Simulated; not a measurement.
# SnSe2: scans of the energy surface, part 2 of 4

This session takes SnSe2 and sets out to relax the cell and break the symmetry and see whether a relaxation comes back.

DFT PBE+D3(BJ), scalar-relativistic, plane waves, PAW. The steps go on from the part before.

## 4. Relaxing cell and atoms

The COD entry's cell or inner coordinates are ideal or old and differ from later refinements, so a difference from it is no clean test against experiment.

The input, input.yaml:

```yaml
crystal:
  lattice:
    - [3.8402018818, 0.0, 0.0]
    - [-1.9201009409, 3.3257123853, 0.0]
    - [0.0, 0.0, 6.0230971901]
  atoms:
    - { symbol: Sn, position: [0.0, 0.0, 0.0] }
    - { symbol: Se, position: [0.3333333333, 0.6666666667, 0.2646695536] }
    - { symbol: Se, position: [0.6666666667, 0.3333333333, 0.7353304464] }
basis:
  ecutwfc: 420
kpoints:
  mp_grid: { grid: [12, 12, 6] }
hamiltonian:
  xc: pbe
  dispersion: d3bj
scf:
  occupations: { method: gaussian, width: 0.02 }
output:
  forces: true
  stress: true
  eigenvalues: true
relax:
  adjacent_minimum: "off"
  f_tol: 0.005
  max_steps: 80
  cell: { stress_tol: 0.05 }
```

Started as:

```
$ dft run input.yaml --threads 1 --pin off --max-ram 2560MiB --backend cpu --events-out ev --progress --plain --runs-dir out
```

Output:

```text
Warning: RAYON_NUM_THREADS=1 ignored (pool sized by the plan → 1); use --threads N
Engine: dft, x86_64-unknown-linux-gnu
Pseudopotentials: kind: paw
Pseudopotential: Sn, paw, valence charge 14, recommended cutoff 420 eV (normal), Sn.paw
Pseudopotential: Se, paw, valence charge 16, recommended cutoff 420 eV (normal), Se.paw
Functional definition: PBE
  parameter kappa = 0.804
  parameter beta = 0.06672455060314922
  exchange = pbe_x(kappa = kappa, mu = beta*pi^2/3)
  correlation = pbe_c(beta = beta)
Crystal: 3 atoms, lattice volume = 76.923 Å³
Basis set: ecut = 420 eV, 1485 PW (Γ), exchange–correlation on 54×54×90 points (8 copies of the dense FFT grid, shifted against one another)
Bands: 28, of which v1, the nominal top of the filled ones, is band 23 counted from 1 (22 counted from 0)
Symmetry: 12 space group operations
Space group: P-3m1 (ITA 164), of the structure as read, at distance tolerance 4.3e-5 Å
k-points: 100 of 864
Non-local potential: Sn, projectors of the file, l = 0: 2, l = 1: 2, l = 2: 2, l = 3: 2
Non-local potential: Se, projectors of the file, l = 0: 2, l = 1: 2, l = 2: 3, l = 3: 1
PAW form: soft (Blöchl's): semilocal exchange-correlation on the pseudo side does not see the compensation charge
PAW one-centre angular grid: Sn, 590 points (default); XC on 64 Gauss nodes
PAW one-centre angular grid: Se, 590 points (default); XC on 64 Gauss nodes
Initial density: superposition of atomic densities (neutral atoms: chi_scale 0, normalization atom), corrected by the library's trained network
Initial wavefunctions: pseudopotential atomic-orbital guess
Functional: x = pbe(κ = 0.804, μ = 0.2195149727645171), c = pbe(β = 0.06672455060314922)
SCF iter   1: F=—  HF=-16964.423736 eV  |F-HF|=—  |Δ(HF+E_count)|=         —  Δρ=1.68e-3  dr2=2.79e-3  ethr=1.77e-3  ⟨swp⟩=6.9  Hψ=12665  notcnv=0
preconditioner: auto → Resta (q_TF=auto, 2.504 Å⁻¹)  ε∞=2.8  [insulator: Δε(μ)=0.379 eV  Ē_g=16.013 eV  σ=0.020 eV  W_gap=1.00  n_scr=22 (ndim 8)  ℏωp=21.6 eV  f_vac=0.045  D(μ)=0.00/eV (n_scr^D=0)  ε∞_Penn≈2.8]
SCF iter   2: F=—  HF=-16964.422599 eV  |F-HF|=—  |Δ(HF+E_count)|=   1.14e-3  Δρ=7.45e-4  dr2=3.16e-4  ethr=6.07e-6  ⟨swp⟩=2.2  Hψ=6082  notcnv=0  defer=100
SCF iter   3: F=—  HF=-16964.422678 eV  |F-HF|=—  |Δ(HF+E_count)|=   7.96e-5  Δρ=3.67e-4  dr2=6.83e-5  ethr=6.86e-7  ⟨swp⟩=2.0  Hψ=4995  notcnv=0  defer=100
SCF iter   4: F=—  HF=-16964.422724 eV  |F-HF|=—  |Δ(HF+E_count)|=   4.61e-5  Δρ=9.59e-5  dr2=5.33e-6  ethr=1.48e-7  ⟨swp⟩=2.0  Hψ=3491  notcnv=0  defer=100
SCF iter   5: F=—  HF=-16964.422729 eV  |F-HF|=—  |Δ(HF+E_count)|=   4.85e-6  Δρ=2.06e-5  dr2=4.20e-7  ethr=1.16e-8  ⟨swp⟩=2.4  Hψ=4030  notcnv=0  defer=100
SCF iter   6: F=-16964.422730 eV  HF=-16964.422730 eV  |F-HF|=5.33e-8  |Δ(HF+E_count)|=   5.08e-7  Δρ=6.54e-6  dr2=4.34e-8  ethr=2.17e-10  ⟨swp⟩=8.6  Hψ=13220  notcnv=0
SCF 1 converged in 6 iterations: F = -16964.422730 eV  dr2 = 4.34e-8
relax step   1: F+E_penalty+E_count = -16964.42272988 eV  Δ(F+E_penalty+E_count) = +0.000e0 eV  max|allowed force component| = 1.187e-3 eV/Å  Δτ_max = 0.0000 Å  P = -0.068 GPa  Ω = 76.923 Å³  (6 SCF iters, dr2 threshold 1.00e-7 eV, accepted)
Crystal: 3 atoms, lattice volume = 76.632 Å³
Initial density: handed on by an earlier stage of this run
Initial wavefunctions: those handed on with the density
iter 1 solved again at ethr=3.04e-7 eV; its pass at ethr=3.10e-3 eV (dr2=1.40e-4 eV) is discarded
SCF iter   1: F=—  HF=-16964.422821 eV  |F-HF|=—  |Δ(HF+E_count)|=         —  Δρ=3.14e-4  dr2=1.22e-4  ethr=3.04e-7  ⟨swp⟩=2.0  Hψ=14221  notcnv=0
preconditioner: auto → Resta (q_TF=auto, 2.506 Å⁻¹)  ε∞=2.8  [insulator: Δε(μ)=0.345 eV  Ē_g=16.041 eV  σ=0.020 eV  W_gap=1.00  n_scr=22 (ndim 8)  ℏωp=21.6 eV  f_vac=0.044  D(μ)=0.00/eV (n_scr^D=0)  ε∞_Penn≈2.8]
SCF iter   2: F=—  HF=-16964.422788 eV  |F-HF|=—  |Δ(HF+E_count)|=   3.23e-5  Δρ=1.36e-4  dr2=1.12e-5  ethr=2.65e-7  ⟨swp⟩=2.0  Hψ=3225  notcnv=0
SCF iter   3: F=—  HF=-16964.422791 eV  |F-HF|=—  |Δ(HF+E_count)|=   2.61e-6  Δρ=4.63e-5  dr2=1.40e-6  ethr=2.44e-8  ⟨swp⟩=3.0  Hψ=5044  notcnv=0
SCF iter   4: F=—  HF=-16964.422791 eV  |F-HF|=—  |Δ(HF+E_count)|=   5.62e-7  Δρ=1.13e-5  dr2=1.23e-7  ethr=3.04e-9  ⟨swp⟩=3.0  Hψ=4628  notcnv=0
SCF iter   5: F=-16964.422792 eV  HF=-16964.422792 eV  |F-HF|=1.71e-8  |Δ(HF+E_count)|=   8.65e-8  Δρ=3.90e-6  dr2=1.52e-8  ethr=3.82e-11  ⟨swp⟩=5.2  Hψ=10989  notcnv=0
SCF 2 converged in 5 iterations: F = -16964.422792 eV  dr2 = 1.52e-8
relax step   2: F+E_penalty+E_count = -16964.42279155 eV  Δ(F+E_penalty+E_count) = -6.167e-5 eV  max|allowed force component| = 1.075e-2 eV/Å  Δτ_max = 0.0047 Å  P = +0.034 GPa  Ω = 76.632 Å³  energy of the carried Pulay correction = +6.267e-5 eV  (5 SCF iters, dr2 threshold 1.76e-8 eV, rejected (line search))
Crystal: 3 atoms, lattice volume = 76.800 Å³
iter 1 solved again at ethr=1.66e-7 eV; its pass at ethr=3.10e-3 eV (dr2=7.65e-5 eV) is discarded
SCF iter   1: F=—  HF=-16964.422803 eV  |F-HF|=—  |Δ(HF+E_count)|=         —  Δρ=2.48e-4  dr2=6.90e-5  ethr=1.66e-7  ⟨swp⟩=2.0  Hψ=14052  notcnv=0
preconditioner: auto → Resta (q_TF=auto, 2.505 Å⁻¹)  ε∞=2.8  [insulator: Δε(μ)=0.361 eV  Ē_g=16.036 eV  σ=0.020 eV  W_gap=1.00  n_scr=22 (ndim 8)  ℏωp=21.6 eV  f_vac=0.047  D(μ)=0.00/eV (n_scr^D=0)  ε∞_Penn≈2.8]
SCF iter   2: F=—  HF=-16964.422788 eV  |F-HF|=—  |Δ(HF+E_count)|=   1.46e-5  Δρ=1.07e-4  dr2=7.01e-6  ethr=1.50e-7  ⟨swp⟩=2.0  Hψ=3226  notcnv=0
SCF iter   3: F=—  HF=-16964.422786 eV  |F-HF|=—  |Δ(HF+E_count)|=   2.15e-6  Δρ=3.33e-5  dr2=7.69e-7  ethr=1.52e-8  ⟨swp⟩=2.7  Hψ=4784  notcnv=0
SCF iter   4: F=—  HF=-16964.422786 eV  |F-HF|=—  |Δ(HF+E_count)|=   6.57e-9  Δρ=8.35e-6  dr2=5.93e-8  ethr=1.67e-9  ⟨swp⟩=2.4  Hψ=4819  notcnv=0
SCF iter   5: F=—  HF=-16964.422786 eV  |F-HF|=—  |Δ(HF+E_count)|=   1.78e-8  Δρ=2.87e-6  dr2=7.38e-9  ethr=1.29e-10  ⟨swp⟩=2.0  Hψ=5100  notcnv=0
SCF iter   6: F=—  HF=-16964.422786 eV  |F-HF|=—  |Δ(HF+E_count)|=   4.76e-9  Δρ=8.31e-7  dr2=7.85e-10  ethr=1.60e-11  ⟨swp⟩=2.0  Hψ=5100  notcnv=0
SCF iter   7: F=—  HF=-16964.422786 eV  |F-HF|=—  |Δ(HF+E_count)|=   1.50e-9  Δρ=2.17e-7  dr2=3.81e-11  ethr=1.71e-12  ⟨swp⟩=2.0  Hψ=3600  notcnv=0
SCF iter   8: F=-16964.422786 eV  HF=-16964.422786 eV  |F-HF|=0.00e0  |Δ(HF+E_count)|=  1.02e-10  Δρ=5.22e-8  dr2=2.68e-12  ethr=1.00e-12  ⟨swp⟩=6.0  Hψ=11903  notcnv=0
SCF 3 converged in 8 iterations: F = -16964.422786 eV  dr2 = 2.68e-12
relax step   3: F+E_penalty+E_count = -16964.42278637 eV  Δ(F+E_penalty+E_count) = -5.650e-5 eV  max|allowed force component| = 6.831e-3 eV/Å  Δτ_max = 0.0008 Å  P = +0.013 GPa  Ω = 76.800 Å³  energy of the carried Pulay correction = +2.654e-5 eV  (8 SCF iters, accepted)
Crystal: 3 atoms, lattice volume = 76.731 Å³
iter 1 solved again at ethr=2.94e-8 eV; its pass at ethr=3.10e-3 eV (dr2=1.35e-5 eV) is discarded
SCF iter   1: F=—  HF=-16964.422815 eV  |F-HF|=—  |Δ(HF+E_count)|=         —  Δρ=1.25e-4  dr2=1.18e-5  ethr=2.94e-8  ⟨swp⟩=2.7  Hψ=14444  notcnv=0
preconditioner: auto → Resta (q_TF=auto, 2.505 Å⁻¹)  ε∞=2.8  [insulator: Δε(μ)=0.350 eV  Ē_g=16.038 eV  σ=0.020 eV  W_gap=1.00  n_scr=22 (ndim 8)  ℏωp=21.6 eV  f_vac=0.046  D(μ)=0.00/eV (n_scr^D=0)  ε∞_Penn≈2.8]
SCF iter   2: F=—  HF=-16964.422817 eV  |F-HF|=—  |Δ(HF+E_count)|=   1.92e-6  Δρ=5.53e-5  dr2=1.24e-6  ethr=2.56e-8  ⟨swp⟩=2.0  Hψ=3231  notcnv=0
SCF iter   3: F=—  HF=-16964.422816 eV  |F-HF|=—  |Δ(HF+E_count)|=   3.46e-7  Δρ=1.72e-5  dr2=1.26e-7  ethr=2.69e-9  ⟨swp⟩=2.8  Hψ=4937  notcnv=0
SCF iter   4: F=—  HF=-16964.422817 eV  |F-HF|=—  |Δ(HF+E_count)|=   7.54e-8  Δρ=3.93e-6  dr2=1.05e-8  ethr=2.73e-10  ⟨swp⟩=2.0  Hψ=5100  notcnv=0
SCF iter   5: F=-16964.422817 eV  HF=-16964.422817 eV  |F-HF|=1.62e-9  |Δ(HF+E_count)|=   7.41e-9  Δρ=1.39e-6  dr2=1.56e-9  ethr=6.34e-12  ⟨swp⟩=5.0  Hψ=10419  notcnv=0
SCF 4 converged in 5 iterations: F = -16964.422817 eV  dr2 = 1.56e-9
relax step   4: F+E_penalty+E_count = -16964.42281652 eV  Δ(F+E_penalty+E_count) = -3.015e-5 eV  max|allowed force component| = 4.756e-4 eV/Å  Δτ_max = 0.0021 Å  P = +0.006 GPa  Ω = 76.731 Å³  energy of the carried Pulay correction = +4.131e-5 eV  (5 SCF iters, dr2 threshold 2.92e-9 eV, accepted)
Initial wavefunctions: pseudopotential atomic-orbital guess (no wavefunctions were taken with the density)
iter 1 solved again at ethr=1.21e-7 eV; its pass at ethr=3.10e-3 eV (dr2=5.55e-5 eV) is discarded
SCF iter   1: F=—  HF=-16964.422776 eV  |F-HF|=—  |Δ(HF+E_count)|=         —  Δρ=2.81e-6  dr2=2.32e-9  ethr=1.21e-7  ⟨swp⟩=3.1  Hψ=20127  notcnv=0
eigensolver tolerance schedule: the retry pair's looser diagonalisation over-reported the residual by 23942.06 of it (diagonalisation noise at 13.68 of the residual, at the tolerance the schedule requests for it); recorded, not acted on — ethr = c·dr2/N_el stays at c = 1.0e-1
preconditioner: auto → Resta (q_TF=auto, 2.505 Å⁻¹)  ε∞=2.8  [insulator: Δε(μ)=0.350 eV  Ē_g=16.037 eV  σ=0.020 eV  W_gap=1.00  n_scr=22 (ndim 8)  ℏωp=21.6 eV  f_vac=0.046  D(μ)=0.00/eV (n_scr^D=0)  ε∞_Penn≈2.8]
SCF iter   2: F=—  HF=-16964.422780 eV  |F-HF|=—  |Δ(HF+E_count)|=   3.76e-6  Δρ=1.57e-6  dr2=9.85e-10  ethr=5.04e-12  ⟨swp⟩=3.1  Hψ=6507  notcnv=0
SCF iter   3: F=—  HF=-16964.422780 eV  |F-HF|=—  |Δ(HF+E_count)|=   1.64e-9  Δρ=3.37e-7  dr2=1.34e-10  ethr=2.14e-12  ⟨swp⟩=2.0  Hψ=5064  notcnv=0
SCF iter   4: F=-16964.422780 eV  HF=-16964.422780 eV  |F-HF|=3.27e-11  |Δ(HF+E_count)|=  1.93e-10  Δρ=1.63e-7  dr2=2.51e-11  ethr=1.00e-12  ⟨swp⟩=4.0  Hψ=14116  notcnv=0
SCF 5 converged in 4 iterations: F = -16964.422780 eV  dr2 = 2.51e-11
relax step   5: F+E_penalty+E_count = -16964.42278000 eV  Δ(F+E_penalty+E_count) = +3.652e-5 eV  max|allowed force component| = 4.494e-4 eV/Å  Δτ_max = 0.0000 Å  P = +0.006 GPa  Ω = 76.731 Å³  stress off target by 1.42e-2 GPa  SCF on the basis re-selected at this cell (its energy is not comparable with the rows above)  (4 SCF iters)
basis re-selected at this cell: Δ(F+E_penalty+E_count) = +3.652e-5 eV, ΔP = -0.000 GPa vs the last step (what re-selecting the basis moved, of the pressure what is left beyond the Pulay correction that the steps carried, after the strain that the cell walked since its last selection, with what the two solves' SCF thresholds leave and, on support functions, any second-order correction that the steps lacked; it is no measure of the basis error at this ecutwfc). This SCF's stress stands 1.42e-2 GPa from its target on what of the cell is left free (relax.cell.stress_tol is 5.00e-2 GPa) and its largest allowed force component is 4.49e-4 eV/Å (relax.f_tol is 5.00e-3 eV/Å): within both
SCF converged after 4 iterations
Free energy (F): -16964.422780 eV
Harris-Foulkes:  -16964.422780 eV  (|F-HF|=3.27e-11)
Internal energy: -16964.422780 eV  (E = F + TS)
E sigma→0 (E₀):  -16964.422780 eV
Fermi energy:    8.585089 eV
--- Per-component energies (eV) ---
  E_band       = -851.939869
  E_kinetic    = 424.413295
  E_local      = -5861.596767  (includes V_loc(G=0)·N_el)
  E_nonlocal   = -1222.348366
  E_hartree    = 3011.741080
  E_xc         = -589.720771
  E_vxc        = -291.168746  (∫ρ·V_xc dr)
  E_paw        = -7963.602585  (= ΣΔE_a)
  E_vpaw       = 75.279847  (= ΣTr[D̂ρ^β])
  E_aug_tail   = -0.001203  (compensation charges beyond the density's cutoff)
  E_ewald      = -4762.215420
  E_disp       = -1.092042  (pairwise vdW)
  E_smearing   = -0.000000  (= −TS)
  E_closure    = -0.000000  (closes the sum)
  Σ components = -16964.422780   (vs F -16964.422780, Δ=0.00e0)
--- Forces (eV/Å), atoms counted from 1 ---
  atom   1  Sn    -0.00000000    -0.00000000     0.00000000
  atom   2  Se     0.00000000    -0.00000000    -0.00044942
  atom   3  Se     0.00000000     0.00000000     0.00044942
  max |Σ_I F_I| component: 9.25e-18 eV/Å
--- Stress (GPa, compression-positive) ---
        0.014208      -0.000000       0.000000
       -0.000000       0.014208      -0.000000
        0.000000      -0.000000      -0.010883
  P = ⅓ Tr σ = 0.0058 GPa (0.058 kbar)
--- Band table (eV; the first three rows and the last of 100) ---
  k-point 0: bands = ["-38.6021", "-38.6021", "-38.6021", "-38.6021", "-38.5819", "-38.5819", "-38.5812", "-38.5812", "-38.5737", "-38.5735", "-13.0031", "-13.0031", "-12.9697", "-12.9583", "-12.9583", "-5.5465", "-3.8483", "1.9005", "7.6732", "7.6732", "7.8389", "7.8389", "8.2683", "9.0993", "11.3170", "12.8803", "12.8803", "16.4725"]
  k-point 1: bands = ["-38.6021", "-38.6021", "-38.6021", "-38.6021", "-38.5819", "-38.5819", "-38.5813", "-38.5813", "-38.5736", "-38.5735", "-13.0031", "-13.0031", "-12.9696", "-12.9583", "-12.9583", "-5.4895", "-3.9668", "2.1317", "7.4705", "7.6055", "7.6055", "7.9295", "7.9295", "9.7546", "11.3136", "12.7789", "12.7789", "16.4209"]
  k-point 2: bands = ["-38.6021", "-38.6021", "-38.6021", "-38.6021", "-38.5818", "-38.5818", "-38.5814", "-38.5814", "-38.5736", "-38.5735", "-13.0031", "-13.0031", "-12.9695", "-12.9583", "-12.9583", "-5.3473", "-4.2240", "2.6695", "6.4472", "7.5328", "7.5328", "8.0497", "8.0497", "10.4537", "11.2648", "12.5878", "12.5878", "15.9837"]
  k-point 99: bands = ["-38.6018", "-38.6018", "-38.6018", "-38.6018", "-38.5819", "-38.5817", "-38.5817", "-38.5815", "-38.5733", "-38.5733", "-13.0167", "-13.0167", "-12.9586", "-12.9586", "-12.9406", "-3.5578", "-3.5578", "1.0830", "4.0715", "4.0715", "4.5389", "7.9785", "7.9785", "10.5904", "12.5768", "12.5768", "14.0593", "16.5233"]
--- Relaxed structure (4 steps of the walk, 3 accepted, 1 SCFs on fresh bases) ---
  F+E_penalty+E_count = -16964.42278000 eV   max|allowed force component| = 4.494e-4 eV/Å   (the final SCF, on the basis selected at the relaxed cell)
  cell:  # Å, volume = 76.7309 Å³
    - [3.839048596476959, 0.0, 2.318713408009797e-34]
    - [-1.9195242982384795, 3.3247136109120405, -1.1593567040048985e-34]
    - [3.636745317640445e-34, 0.0, 6.011631091203474]
  atoms:
    - { symbol: Sn, position: [-1.044828937203117e-36, 0.0, 0.0] }
    - { symbol: Se, position: [0.33333333333333326, 0.6666666666666665, 0.2651529968895864] }
    - { symbol: Se, position: [0.6666666666666665, 0.33333333333333326, 0.7348470031104135] }
```

Run time: 62 s. Hardware: 1 thread of Intel Xeon Platinum 8259CL at 2.50GHz (Skylake/Cascade Lake), shared host; peak memory 0.54 GiB.

Relaxation path:

| step | energy from step 1 (eV/cell) | largest force component (eV/Å) | pressure (GPa) | volume (Å³) |
| --- | --- | --- | --- | --- |
| 1 | 0.0000 | 0.0012 | -0.07 | 76.92 |
| 2 | -0.0001 | 0.0107 | 0.03 | 76.63 |
| 3 | -0.0001 | 0.0068 | 0.01 | 76.80 |
| 4 | -0.0001 | 0.0005 | 0.01 | 76.73 |
| 5 | -0.0001 | 0.0004 | 0.01 | 76.73 |

Step 1 is the start. Step 5 repeats the geometry before it on a plane-wave basis chosen anew for that cell, so its energy need not be comparable with the rows above. Step 2 was tried and not accepted.

|  | before | after | change |
| --- | --- | --- | --- |
| a (Å) | 3.840 | 3.839 | 0.0 % |
| b (Å) | 3.840 | 3.839 | 0.0 % |
| c (Å) | 6.023 | 6.012 | -0.2 % |
| volume (Å³/atom) | 25.64 | 25.58 | -0.3 % |
| shortest distance (Å) | 2.731 | 2.730 | 0.0 % |
| space group (0.01 Å) | P-3m1 | P-3m1 | same |

Forces and stress were held to the start's 12 operations: a distortion of lower symmetry was not tested.

## 5. Changing settings: basis.precision f64, eigensolver.kind davidson, mixing.algorithm broyden, mixing.beta 0.5, accuracy medium, ecutwfc left out

The input, input.yaml:

```yaml
crystal:
  lattice:
    - [3.8390485965, 0.0, 0.0]
    - [-1.9195242982, 3.3247136109, 0.0]
    - [0.0, 0.0, 6.0116310912]
  atoms:
    - { symbol: Sn, position: [0.0, 0.0, 0.0] }
    - { symbol: Se, position: [0.3333333333, 0.6666666667, 0.2651529969] }
    - { symbol: Se, position: [0.6666666667, 0.3333333333, 0.7348470031] }
basis:
  precision: f64
kpoints:
  mp_grid: { grid: [12, 12, 6] }
hamiltonian:
  xc: pbe
  dispersion: d3bj
scf:
  occupations: { method: gaussian, width: 0.02 }
  eigensolver: { kind: davidson }
  mixing: { algorithm: broyden, beta: 0.5 }
output:
  forces: true
  eigenvalues: true
  stress: true
accuracy: medium
```

Started as:

```
$ dft run input.yaml --threads 1 --pin off --max-ram 2560MiB --backend cpu --events-out ev --progress --plain --runs-dir out
```

Output, shortened:

```text
Warning: RAYON_NUM_THREADS=1 ignored (pool sized by the plan → 1); use --threads N
[...]
[... 4 set-up lines as earlier in the session ...]
[...]
Crystal: 3 atoms, lattice volume = 76.731 Å³
[...]
Fermi energy:    8.585106 eV
[...]
--- Forces (eV/Å), atoms counted from 1 ---
  atom   1  Sn    -0.00000000    -0.00000000     0.00000000
  atom   2  Se    -0.00000000    -0.00000000    -0.00047880
  atom   3  Se     0.00000000     0.00000000     0.00047880
[...]
--- Stress (GPa, compression-positive) ---
        0.014322       0.000000       0.000000
        0.000000       0.014322      -0.000000
        0.000000      -0.000000      -0.010788
  P = ⅓ Tr σ = 0.0060 GPa (0.060 kbar)
--- Band table (eV; the first three rows and the last of 100) ---
[... band rows left out ...]
[...]
```

Run time: 15 s. Hardware: 1 thread of Intel Xeon Platinum 8259CL at 2.50GHz (Skylake/Cascade Lake), shared host; peak memory 0.48 GiB.

| run | ending | energy change | pressure (GPa) | gap (eV) | force (eV/Å) | cycles | time |
| --- | --- | --- | --- | --- | --- | --- | --- |
| step 4 | converged | 0 | 0.0 | 0.35 | 0.00 | - | 62 s |
| variant | converged | 0.0 meV/atom | 0.0 | 0.35 | 0.00 | 7 | 15 s |

The changed arithmetic precision, solver and mixing doesn't alter the result here (within 0.5 meV/atom).

(Part 2 of 4 ends here.)
